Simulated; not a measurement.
# Y: from the listed structure to its properties

This session takes Y and sets out to find the equilibrium cell and relax it again with other functionals.

Computed with an electronic-structure code (DFT PBE, scalar-relativistic, plane waves, PAW, unless a step's input says otherwise).

### Step 1. The system as given

Symmetry: P6_3/mmc, No. 194, hexagonal system. Conventional cell: a = 3.663 Å, b = 3.663 Å, c = 5.815 Å, α = 90.00°, β = 90.00°, γ = 120.00°. Around Y (site symmetry -6m2) lie 12 Y at 3.60 to 3.66 Å.

As a file:

```xyz
2
Lattice="3.6631 0.0000 0.0000 -1.8316 3.1723 0.0000 0.0000 0.0000 5.8147" Properties=species:S:1:pos:R:3 pbc="T T T"
Y     0.0000    2.1149    1.4537
Y     1.8316    1.0574    4.3610
```

The structure comes from the Crystallography Open Database.

(A quick probe on a coarse mesh, which set the mesh and smearing, is not shown.)

### Step 3. Relaxing cell and atoms

File input.yaml:

```yaml
crystal:
  lattice:
    - [3.6631, 0.0, 0.0]
    - [-1.83155, 3.1723376566, 0.0]
    - [0.0, 0.0, 5.8147]
  atoms:
    - { symbol: "Y", position: [0.3333333333, 0.6666666667, 0.25] }
    - { symbol: "Y", position: [0.6666666667, 0.3333333333, 0.75] }
basis:
  ecutwfc: 420
kpoints:
  mp_grid: { grid: [15, 15, 8] }
hamiltonian:
  xc: pbe
scf:
  occupations: { method: gaussian, width: 0.1 }
output:
  forces: true
  stress: true
  eigenvalues: true
  write_density: true
  write_potential: true
  elf: true
  volumetric_format: npy
relax:
  adjacent_minimum: "off"
  f_tol: 0.005
  max_steps: 80
  cell: { stress_tol: 0.05 }
```

Command:

```
dft run input.yaml --threads 1 --pin off --max-ram 2560MiB --backend cpu --events-out ev --progress --plain --runs-dir out
```

Further runs follow: the cell under PBEsol; the cell under PBE+D3(BJ); relaxing with LDA; relaxing with r2SCAN.

Q: Predict the outcome of this session. Wanted: relaxed cell; volume.

As calculated:

```
            quantity                                                                       value
        relaxed cell  a = 3.655 Å, b = 3.655 Å, c = 5.675 Å, α = 90.00°, β = 90.00°, γ = 120.00°
space group (0.01 Å)                                                          P6_3/mmc (No. 194)
              volume                                                               32.83 Å³/atom
```

In words: Relaxation lowered the volume by 2.8 %. The shape changed too: the edges of the input's cell moved by -0.2, -0.2, -2.4 %. A measured lattice constant a of Y is 3.65 Å (a printed reference work, data compilation); the calculated 3.655 Å misses it by +0.1 %. That is within the rounding of the quoted value. A measured lattice constant c of Y is 5.73 Å (a printed reference work, data compilation); the calculated 5.675 Å misses it by -1.0 %. That is the cell relaxed with PBE, without thermal expansion or zero-point motion. The volumes rise in the order LDA, PBEsol, PBE+D3(BJ), PBE, r2SCAN, over 11.7 %. r2SCAN comes nearest to the reported cell (-1.0 %), which holds thermal expansion that these runs lack.

**Sources of the measured values.**

The stable form of yttrium under ordinary conditions is the hcp α phase. Its hexagonal cell is given in a reference work as a = 3.65 Å and c = 5.73 Å [3]. A measurement on yttrium foil by EXAFS at the Y K-edge gives a first-shell Y–Y distance of 3.61 ± 0.01 Å, fitted as one shell of 12 neighbours [7]. In the hcp cell these are six neighbours at the distance a and six slightly closer ones, so the fitted distance is an average over the two sets and agrees with the cell.

The energy needed to separate the crystal into atoms comes from reference works. One gives 100.49 kcal/mol at 0 K and 100.7 kcal/mol at 298.15 K [2]; the difference of about 0.2 kcal/mol reflects the larger heat content of the gas. The formation enthalpy of the atomic gas is also given as 421.3 kJ/mol [1], which matches the room-temperature value. Cohesive energies are listed as 4.37 eV/atom at 0 K, relative to neutral ground-state atoms [5], and as 100.8 kcal/mol [6]; these are the same value in different units. A static calculation leaves out the zero-point motion of the crystal, and its cohesive energy should therefore be compared with the 0 K value raised by roughly 0.02 eV/atom.

The standard entropy at 298 K is 44.4 J/(mol K) [4]. The transition from the α phase to the bcc β phase, which takes place on heating shortly below the melting point, has a compiled enthalpy of 4.99 kJ/mol [4], also given as 5.0 kJ/mol [11].

The compiled densities are 4.47 g/cm³ [10], 4.457 g/cm³ [8] and 4.478 g/cm³ [9]. The first is the usual value and agrees with the cell above; the other two are slightly off, one low and one high.

Sources

[1] a printed reference work, on standard thermodynamic data of minerals and elements
[2] a printed reference work, on thermochemical properties of yttrium and zinc compounds
[3] a printed reference work, on periodic table of element crystal structure data
[4] a printed reference work, on thermodynamic properties of rare-earth metals
[5] a printed reference work, on covalent crystals and cohesive energies of elements
[6] a printed reference work, on crystal bonding, cohesive energies and elasticity of elements
[7] "Local Environment of Sc and Y Dopant Ions in Aluminum Nitride Thin Films" (2024, doi:10.1021/acsaelm.3c01390)
[8] a printed reference work, on nodularising agents and rare earths for cast iron
[9] a printed reference work, on physical and magnetic constants of rare-earth metals
[10] a printed reference work, on physical constants of elements and simple compounds
[11] a printed reference work, on enthalpies of polymorphic transitions in elements and compounds

From a printed reference work, data compilation, for a bulk crystal of Y: lattice constant a 3.65 Å; lattice constant c 5.73 Å.

Wall time of the runs with 2 atoms in the input, where recorded: PBE single point, 1.6 s; PBE+D3(BJ) cell relaxation, 13 s; LDA cell relaxation, 17 s; PBEsol cell relaxation, 23 s; PBE cell relaxation, 31 s; r2SCAN cell relaxation, 47 s. They ran on one thread of Intel Xeon Platinum 8488C (Sapphire Rapids). Each time covers all that its run computed. The hosts were shared, so the times are rough. The program was a development build.
